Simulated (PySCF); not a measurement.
# B3LYP/STO-3G run of SOF2 (thionyl fluoride)

What is the vertical ionisation energy of SOF2 (thionyl fluoride) at B3LYP/STO-3G? The job is set up through a Python script.

The results are computed with PySCF 2.14.0.

13 further runs of the same task are left out: 4 that didn't finish, 9 set aside as unsound or not needed.

**What is known from experiment.**

Rotational spectroscopy of the gas gives, in the A-reduction, $A = 8614.8$ MHz, $B = 8356.95$ MHz and $C = 4952.94$ MHz, as compiled in a reference work [4]. These constants include vibrational averaging, which usually leaves them a few tenths of a percent below those of the static equilibrium structure. That difference far exceeds the last digits quoted, so a calculation without vibrational corrections should not be judged by them.

The molecule is pyramidal, with sulfur at the apex. Compiled bond lengths are $141.2$ pm for S–O [1] and $1.585 \pm 0.005$ Å for S–F [2]. The F–S–O angle is $106.8^\circ$ [1] and the F–S–F angle $92.8 \pm 1^\circ$ [2]. A rigid molecule built from these four values, with the most abundant isotopes, reproduces the three rotational constants to roughly $0.1\,\%$. This shows that the figures are mutually consistent, but not that they are independent.

The total dipole moment is $1.63$ D, also a compiled value [3]. By symmetry it lies in the mirror plane that contains the S–O bond.

The F 1s binding energy depends most on an outside calibration. Gas-phase photoelectron spectroscopy with Mg K$\alpha$ radiation puts it at $693.6$ eV, on a scale where F 1s of CHF$_3$ lies at $694.4$ eV [5]. Any revision of that reference moves the value equally. A Hartree–Fock orbital energy omits the relaxation around the core hole and so overestimates the binding energy.

Sources

[1] a printed reference work, on bond angles and electron pair repulsion in molecules
[2] a printed reference work, on bond lengths and angles of inorganic molecules
[3] a printed reference work, on dielectric and dipole properties of inorganic substances
[4] a printed reference work, on rotational and centrifugal distortion constants of asymmetric rotors
[5] a printed reference work, on fluorine core-level binding energies from photoelectron spectroscopy

This is context; the session makes no direct comparison.

**1. The molecule**

The species is SOF2 (4 atoms), meant as a singlet with charge 0. As SMILES, `O=S(F)F`. The shape is that of a PBE0-D4/def2-TZVP optimisation.

Bond lengths: O1–S2 1.419 Å, S2–F3 1.588 Å, S2–F4 1.588 Å. Angles: O1–S2–F3 106.5°, O1–S2–F4 106.4°, F3–S2–F4 93.0°.

**2. A single-point energy at B3LYP/STO-3G**

run.py reads:

```python
from pyscf import gto, dft

system = gto.M(
    atom=[
    ('O', (0.932400, 0.066600, -1.017800)),
    ('S', (-0.151300, -0.426200, -0.245700)),
    ('F', (-1.124400, 0.804200, 0.000400)),
    ('F', (0.343300, -0.444600, 1.263100)),
],
    max_memory=1860,
    basis='sto-3g',
    verbose=4,
    charge=0,
    spin=0,
)

mf = dft.RKS(system, xc='b3lyp')
mf.grids.level = 5
mf.conv_tol = 1e-10
mf.kernel()
if not mf.converged:
    mf = mf.newton().run(mf.mo_coeff, mf.mo_occ)

e_tot = mf.e_tot
print('E = %.10f Eh' % e_tot)
```

Launch:

```sh
$ OMP_NUM_THREADS=1 python run.py
```

What it wrote:

```text
PySCF version 2.14.0

[INPUT] num. atoms = 4
[INPUT] num. electrons = 42
[INPUT] charge = 0
[INPUT] spin (= nelec alpha-beta = 2S) = 0
[INPUT] symmetry False subgroup None
[INPUT] Mole.unit = angstrom
[INPUT] Symbol           X                Y                Z      unit          X                Y                Z       unit  Magmom
[INPUT]  1 O      0.932400000000   0.066600000000  -1.017800000000 AA    1.761980638544   0.125855759896  -1.923363249582 Bohr   0.0
[INPUT]  2 S     -0.151300000000  -0.426200000000  -0.245700000000 AA   -0.285915562647  -0.805401274290  -0.464305708806 Bohr   0.0
[INPUT]  3 F     -1.124400000000   0.804200000000   0.000400000000 AA   -2.124808054461   1.519717749375   0.000755890450 Bohr   0.0
[INPUT]  4 F      0.343300000000  -0.444600000000   1.263100000000 AA    0.648742978563  -0.840172234982   2.386913067938 Bohr   0.0

nuclear repulsion = 193.929517224793
number of shells = 14
number of NR pGTOs = 72
number of NR cGTOs = 24
basis = sto-3g
ecp = {}

******** <class 'pyscf.dft.rks.RKS'> ********
method = RKS
initial guess = minao
damping factor = 0
level_shift factor = 0
DIIS = <class 'pyscf.scf.diis.CDIIS'>
diis_start_cycle = 1
diis_space = 8
diis_damp = 0
SCF conv_tol = 1e-10
SCF conv_tol_grad = None
SCF max_cycles = 50
direct_scf = True
direct_scf_tol = 1e-13
XC library pyscf.dft.libxc version 7.0.0
    S. Lehtola, C. Steigemann, M. J.T. Oliveira, and M. A.L. Marques.,  SoftwareX 7, 1–5 (2018)
XC functionals = b3lyp
    P. J. Stephens, F. J. Devlin, C. F. Chabalowski, and M. J. Frisch.,  J. Phys. Chem. 98, 11623 (1994)
radial grids:
    Treutler-Ahlrichs [JCP 102, 346 (1995); DOI:10.1063/1.469408] (M4) radial grids

becke partition: Becke, JCP 88, 2547 (1988); DOI:10.1063/1.454033
pruning grids: <function nwchem_prune>
grids dens level: 5
symmetrized grids: False
atomic radii adjust function: <function treutler_atomic_radii_adjust>
small_rho_cutoff = 0
Set gradient conv threshold to 1e-05
Initial guess from minao.
tot grids = 173784
init E= -665.322875767051
  HOMO = -0.328694048081846  LUMO = 0.0104545463449464  gap/eV = 9.22870
cycle= 1 E= -664.194837075763  delta_E= 1.13  |g|= 0.87  |ddm|= 3.15
  HOMO = 0.0036110281791521  LUMO = 0.1814403249253  gap/eV = 4.83898
cycle= 2 E= -663.161226489735  delta_E= 1.03  |g|=  2.3  |ddm|= 3.71
  HOMO = -0.0931878299157753  LUMO = 0.157654265952713  gap/eV = 6.82576
cycle= 3 E= -664.328704143798  delta_E= -1.17  |g|= 0.677  |ddm|= 2.98
  HOMO = -0.098250014633444  LUMO = 0.164146525181089  gap/eV = 7.14017
cycle= 4 E= -664.483026473573  delta_E= -0.154  |g|= 0.185  |ddm|= 1.21
  HOMO = -0.11877369726309  LUMO = 0.163516797784616  gap/eV = 7.68152
cycle= 5 E= -664.493619375992  delta_E= -0.0106  |g|= 0.00716  |ddm|= 0.246
  HOMO = -0.11928271503064  LUMO = 0.163809308937716  gap/eV = 7.70333
cycle= 6 E= -664.49363699022  delta_E= -1.76e-05  |g|= 0.000459  |ddm|= 0.0114
  HOMO = -0.119229184628238  LUMO = 0.163823395148494  gap/eV = 7.70225
cycle= 7 E= -664.493637059264  delta_E= -6.9e-08  |g|= 9.86e-05  |ddm|= 0.000625
  HOMO = -0.119222590194376  LUMO = 0.163821694468131  gap/eV = 7.70203
cycle= 8 E= -664.493637062059  delta_E= -2.8e-09  |g|= 3.34e-05  |ddm|= 0.000148
  HOMO = -0.119220720376401  LUMO = 0.163821280450315  gap/eV = 7.70197
cycle= 9 E= -664.493637062512  delta_E= -4.53e-10  |g|= 2.03e-06  |ddm|= 6.11e-05
  HOMO = -0.11922079145774  LUMO = 0.163821445660078  gap/eV = 7.70197
cycle= 10 E= -664.493637062513  delta_E= -1.14e-12  |g|= 7.73e-08  |ddm|= 3.23e-06
  HOMO = -0.119220774225896  LUMO = 0.163821443009691  gap/eV = 7.70197
Extra cycle  E= -664.493637062512  delta_E= 1.14e-12  |g|= 1.68e-07  |ddm|= 3.82e-07
converged SCF energy = -664.493637062512
E = -664.4936370625 Eh
```

Run time: 3.3 s. Hardware: 1 thread of Arm Neoverse V2, shared host; peak memory 0.22 GiB.

**3. The doublet cation**

input.py reads:

```python
from pyscf import gto, dft

system = gto.M(
    atom='''
O      1.761981     0.125856    -1.923363
S     -0.285916    -0.805401    -0.464306
F     -2.124808     1.519718     0.000756
F      0.648743    -0.840172     2.386913
''',
    basis='sto-3g',
    max_memory=1860,
    charge=1,
    spin=1,
    unit='bohr',
    verbose=4,
)

calc0 = dft.UKS(system, xc='b3lyp')
calc0.grids.level = 5
calc0.conv_tol = 1e-10
calc0.kernel()
if not calc0.converged:
    calc0 = calc0.newton().run(calc0.mo_coeff, calc0.mo_occ)

etot = calc0.e_tot
print('E(%s) = %.9f' % ('B3LYP', etot))
```

Launch:

```sh
$ OMP_NUM_THREADS=1 python input.py
```

What it wrote:

```text
PySCF version 2.14.0

[INPUT] num. atoms = 4
[INPUT] num. electrons = 41
[INPUT] charge = 1
[INPUT] spin (= nelec alpha-beta = 2S) = 1
[INPUT] symmetry False subgroup None
[INPUT] Mole.unit = bohr
[INPUT] Symbol           X                Y                Z      unit          X                Y                Z       unit  Magmom
[INPUT]  1 O      0.932400191274   0.066600127058  -1.017799867927 AA    1.761981000000   0.125856000000  -1.923363000000 Bohr   0.0
[INPUT]  2 S     -0.151300231437  -0.426199854852  -0.245700154093 AA   -0.285916000000  -0.805401000000  -0.464306000000 Bohr   0.0
[INPUT]  3 F     -1.124399971181   0.804200132625   0.000400057971 AA   -2.124808000000   1.519718000000   0.000756000000 Bohr   0.0
[INPUT]  4 F      0.343300011344  -0.444599875653   1.263099964049 AA    0.648743000000  -0.840172000000   2.386913000000 Bohr   0.0

nuclear repulsion = 193.929510753603
number of shells = 14
number of NR pGTOs = 72
number of NR cGTOs = 24
basis = sto-3g
ecp = {}

[... 34 lines left out ...]
WARN: HOMO -0.32869408673189 >= LUMO -0.328694086731889
[... 54 lines left out ...]
converged SCF energy = -664.224703564071  <S^2> = 0.75979597  2S+1 = 2.0097721
E(B3LYP) = -664.224703564
```

It took 6.3 s on 1 thread of Arm Neoverse V2, shared host; peak memory 0.23 GiB.

**4. What came out**

Level: B3LYP/STO-3G.

```
                                          quantity          value
                        singlet SOF2: total energy  -664.49364 Eh
                       singlet SOF2: dipole moment         1.73 D
                         singlet SOF2: HOMO energy       -3.24 eV
                         singlet SOF2: LUMO energy        4.46 eV
                       singlet SOF2: HOMO–LUMO gap        7.70 eV
                      doublet cation: total energy  -664.22470 Eh
doublet cation: HOMO energy (highest over α and β)      -15.02 eV
 doublet cation: LUMO energy (lowest over α and β)      -11.36 eV
                              doublet cation: ⟨S²⟩          0.760
vertical ionisation energy (to the doublet cation)       7.318 eV
```

In words: The vertical ionisation energy comes to 7.32 eV (706 kJ/mol). The negative HOMO energy of the first species, 3.24 eV, lies 4.07 eV below that difference. In a minimal basis such a difference can be off by several eV, whatever the method. Mulliken charges (singlet SOF2) run from -0.46 on O1 to +0.88 on S2.
